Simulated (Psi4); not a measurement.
**BF3 (boron trifluoride) at HF/3-21G (sweep point 2)**

What is the vertical singlet–triplet gap of BF3 (boron trifluoride) at HF/3-21G (sweep point 2)? 

The results are computed with Psi4 1.11.

**What is known from experiment.**

Boron trifluoride is a planar molecule of $D_{3h}$ symmetry. A compiled B–F distance, obtained from electron diffraction and infrared data, is $1.313$ Å [8].

Compiled vibrational fundamentals for the isotopologue $^{10}$BF$_3$ are $888\ \mathrm{cm^{-1}}$ for $\nu_1$ ($A_1'$), $718\ \mathrm{cm^{-1}}$ for $\nu_2$ ($A_2''$), $1505\ \mathrm{cm^{-1}}$ for $\nu_3$ ($E'$) and $482\ \mathrm{cm^{-1}}$ for $\nu_4$ ($E'$) [6]. In absolute terms the boron mass matters most for $\nu_3$, which lies some $50\ \mathrm{cm^{-1}}$ lower in the more abundant $^{11}$BF$_3$, whereas $\nu_1$ leaves the boron atom at rest and is almost unaffected. Compared with a static calculation, vibrational averaging lengthens the bond by a few thousandths of an ångström, and anharmonicity places the fundamentals about 1–2 % below the harmonic wavenumbers.

The compiled enthalpy of formation of the gas from the elements is $-271.082\ \mathrm{kcal\,mol^{-1}}$ at 0 K [1] and $-1135.95 \pm 0.8\ \mathrm{kJ\,mol^{-1}}$ at 298.15 K [2]. The standard molar entropy of the gas at 298.15 K is given as $254.12\ \mathrm{J\,mol^{-1}\,K^{-1}}$ [5].

Compiled ionisation energies from ultraviolet photoelectron spectroscopy cover four bands. The first, assigned to $1a_2'$, has an adiabatic energy of $15.57 \pm 0.02$ eV and a vertical energy of $15.95 \pm 0.02$ eV [4]. In the same order, the values are $16.30 \pm 0.01$ and $16.67 \pm 0.01$ eV for $1e''$, $16.92 \pm 0.01$ and $17.14 \pm 0.01$ eV for $3e'$, and $18.98 \pm 0.01$ and $19.13 \pm 0.02$ eV for $1a_2''$ [4]. The assignment of the first three bands is disputed: another study gives them to $3e'$, $1a_2'$ and $1e''$, in that order [4]. The gap between adiabatic and vertical energies narrows from $0.38$ eV in the first band to $0.15$ eV in the last.

Vacuum-ultraviolet absorption was measured with synchrotron radiation on gas enriched in $^{10}$B, at pressures up to 101 kPa; the uncertainty of $\pm 0.25$ nm on each peak reflects the spectrometer resolution [3]. The absorption in this range is very weak. Peaks occur at $137.88$, $139.41$ and $140.76$ nm in one band, and at $154.56$, $157.37$ and $159.95$ nm in a second [3]. A third band has peaks at $193.97$, $195.59$, $197.04$, $198.62$, $200.16$, $201.70$ and $203.37$ nm, tentatively read as a vibrational series of a transition that changes the molecular symmetry [3]. Neighbouring peaks in this band are about $0.05$ eV apart; if the reading is right, they mark vibronic levels, and no single one gives the vertical excitation energy. At shorter wavelengths, earlier work quoted in the same paper found its longest-wavelength distinctive feature at 95 nm, with a peak cross section of 45 Mb [3].

The compiled average dipole polarizability of the ground state is $3.31 \times 10^{-24}\ \mathrm{cm^3}$ [7]. This is well above the usual electronic polarizability, about $2.4 \times 10^{-24}\ \mathrm{cm^3}$, and is unsuited to comparison with a purely electronic result.

Compiled nuclear magnetic resonance data give a $^{19}$F shift of $-131$ ppm relative to CFCl$_3$, a $^{11}$B shift of $10$ ppm relative to Et$_2$O·BF$_3$, and a one-bond $^{11}$B–$^{19}$F coupling of $15$ Hz [9].

Sources

[1] a printed reference work, on thermochemical data of barium, beryllium, bismuth, boron compounds
[2] a printed reference work, on standard thermochemical values of elements and compounds
[3] "High-resolution, vacuum-ultraviolet absorption spectrum of boron trifluoride" (2014, arXiv:1410.4737)
[4] a printed reference work, on ultraviolet photoelectron ionization energies of small molecules
[5] a printed reference work, on thermodynamic functions of common elements and compounds
[6] a printed reference work, on vibrational frequencies of planar XY3 molecules and ions
[7] a printed reference work, on average electric dipole polarizabilities of molecules
[8] a printed reference work, on gas-phase structures of small inorganic molecules
[9] a printed reference work, on NMR chemical shifts and coupling constants of heteronuclei

This is context; the session makes no direct comparison.

**1. The molecule**

BF3 has 4 atoms, charge 0, and is taken as a singlet. SMILES: `FB(F)F`. The coordinates come from a PBE0-D4/def2-TZVP relaxation.

Bond lengths: F1–B2 1.311 Å, B2–F3 1.311 Å, B2–F4 1.311 Å. Angles: F1–B2–F3 120.0°, F1–B2–F4 120.0°, F3–B2–F4 120.0°.

**2. The energy at HF/3-21G (sweep point 2)**

bf3.in

```
memory 1600 mb

molecule {
  0 1
  F      0.543870     0.210740     1.174280
  B      0.000020     0.000000     0.000010
  F     -0.265170    -1.223510    -0.389620
  F     -0.278730     1.012770    -0.784660
  symmetry c1
}

set reference rhf
set puream true
set scf_type pk

result, w = energy('scf/3-21G', return_wfn=True)
```

Started as:

```bash
$ psi4 -n 1 bf3.in bf3.out
```

bf3.out:

```text
[...]
  Running in c1 symmetry.
[...]
  Nuclear repulsion =  111.109146270774374
[...]
  Multiplicity = 1
[...]
  Nalpha       = 16
  Nbeta        = 16
[...]
    Number of basis functions: 36
[...]
   @RHF iter   1:  -321.39860192401693   -8.91826e-01   1.15042e-02 ADIIS/DIIS
[...]
   @RHF iter   7:  -321.46476388010228   -4.33488e-09   3.24781e-07 DIIS
[...]
    Orbital Energies [Eh]
    ---------------------
    Doubly Occupied:
       1A    -26.215892     2A    -26.215745     3A    -26.215739
       4A     -7.774532     5A     -1.684335     6A     -1.634998
       7A     -1.634989     8A     -0.835970     9A     -0.793937
      10A     -0.793933    11A     -0.756937    12A     -0.676201
      13A     -0.676198    14A     -0.667637    15A     -0.667630
      16A     -0.647663
[...]
  @RHF Final Energy:  -321.46476388010228
   => Energetics <=
    Nuclear Repulsion Energy =            111.1091462707743744
    One-Electron Energy =                -669.3631528301684739
    Two-Electron Energy =                 236.7892426792918741
    Total Energy =                       -321.4647638801022822
[...]
 Multipole Moments:
 ------------------------------------------------------------------------------------
     Multipole            Electronic (a.u.)      Nuclear  (a.u.)        Total (a.u.)
 ------------------------------------------------------------------------------------
 L = 1.  Multiply by 2.5417464519 to convert [e a0] to [Debye]
 Dipole X            :          0.0000919           -0.0000102            0.0000816
 Dipole Y            :          0.0000017            0.0000000            0.0000017
 Dipole Z            :          0.0000406           -0.0000034            0.0000372
 Magnitude           :                                                    0.0000897
[...]
```

Wall time 2.6 s (1 thread of Intel Xeon at 2.70GHz, shared host); peak memory 0.18 GiB.

**3. The triplet**

input.inp

```
memory 1600 mb

molecule {
  0 3
  F      0.543870     0.210740     1.174280
  B      0.000020     0.000000     0.000010
  F     -0.265170    -1.223510    -0.389620
  F     -0.278730     1.012770    -0.784660
  symmetry c1
}

set globals {
  reference uhf
  puream    true
  scf_type  pk
  maxiter   100
}

energy_value, wavefunction = energy("scf/3-21G", return_wfn=True)
```

Started as:

```bash
$ psi4 -n 1 input.inp input.out
```

input.out:

```text
[...]
  Running in c1 symmetry.
[...]
  Nuclear repulsion =  111.109146270774374
[...]
  Multiplicity = 3
[...]
  Nalpha       = 17
  Nbeta        = 15
[...]
    Number of basis functions: 36
[...]
   @UHF iter   1:  -320.98055639767927   -4.73780e-01   6.24333e-03 ADIIS/DIIS
[...]
   @UHF iter  11:  -321.01745699580243    5.09398e-08   4.72243e-07 DIIS
[...]
   @S^2 Observed:                2.030579924E+00
[...]
    Orbital Energies [Eh]
    ---------------------
    Alpha Occupied:
       1A    -26.289893     2A    -26.289751     3A    -26.289731
       4A     -7.661829     5A     -1.741439     6A     -1.698560
       7A     -1.698537     8A     -0.887282     9A     -0.852661
      10A     -0.852659    11A     -0.826651    12A     -0.760065
      13A     -0.760046    14A     -0.754838    15A     -0.754833
      16A     -0.750229    17A     -0.181867
    Alpha Virtual:
      18A      0.226621    19A      0.404198    20A      0.404211
      21A      0.538038    22A      0.834385    23A      0.834407
      24A      0.932743    25A      2.107946    26A      2.107969
[...]
  @UHF Final Energy:  -321.01745699580243
   => Energetics <=
    Nuclear Repulsion Energy =            111.1091462707743744
    One-Electron Energy =                -668.1977690666892613
    Two-Electron Energy =                 236.0711658001125102
    Total Energy =                       -321.0174569958024335
  UHF NO Occupations:
  HONO-2 :   15  A 1.9934082
  HONO-1 :   16  A 1.0000000
[...]
 Multipole Moments:
 ------------------------------------------------------------------------------------
     Multipole            Electronic (a.u.)      Nuclear  (a.u.)        Total (a.u.)
 ------------------------------------------------------------------------------------
 L = 1.  Multiply by 2.5417464519 to convert [e a0] to [Debye]
 Dipole X            :         -0.0001471           -0.0000102           -0.0001574
 Dipole Y            :          0.0000260            0.0000000            0.0000260
 Dipole Z            :          0.0002229           -0.0000034            0.0002195
 Magnitude           :                                                    0.0002713
[...]
```

Run time: 3.9 s. Hardware: 1 thread of Intel Xeon at 2.70GHz, shared host; peak memory 0.18 GiB.

**4. Results**

Level: HF/3-21G (sweep point 2).

| quantity | value |
| --- | --- |
| singlet: total energy | -321.46476 Eh |
| singlet: dipole moment | 0.00 D |
| singlet: HOMO energy | -17.62 eV |
| singlet: LUMO energy | 5.10 eV |
| singlet: HOMO–LUMO gap | 22.73 eV |
| triplet: total energy | -321.01746 Eh |
| triplet: dipole moment | 0.00 D |
| triplet: HOMO energy (highest over α and β) | -4.95 eV |
| triplet: ⟨S²⟩ | 2.031 |
| vertical energy of the triplet above the singlet | 12.172 eV |

**Reading.** At this shape the triplet lies 12.17 eV (1174 kJ/mol) above the singlet.
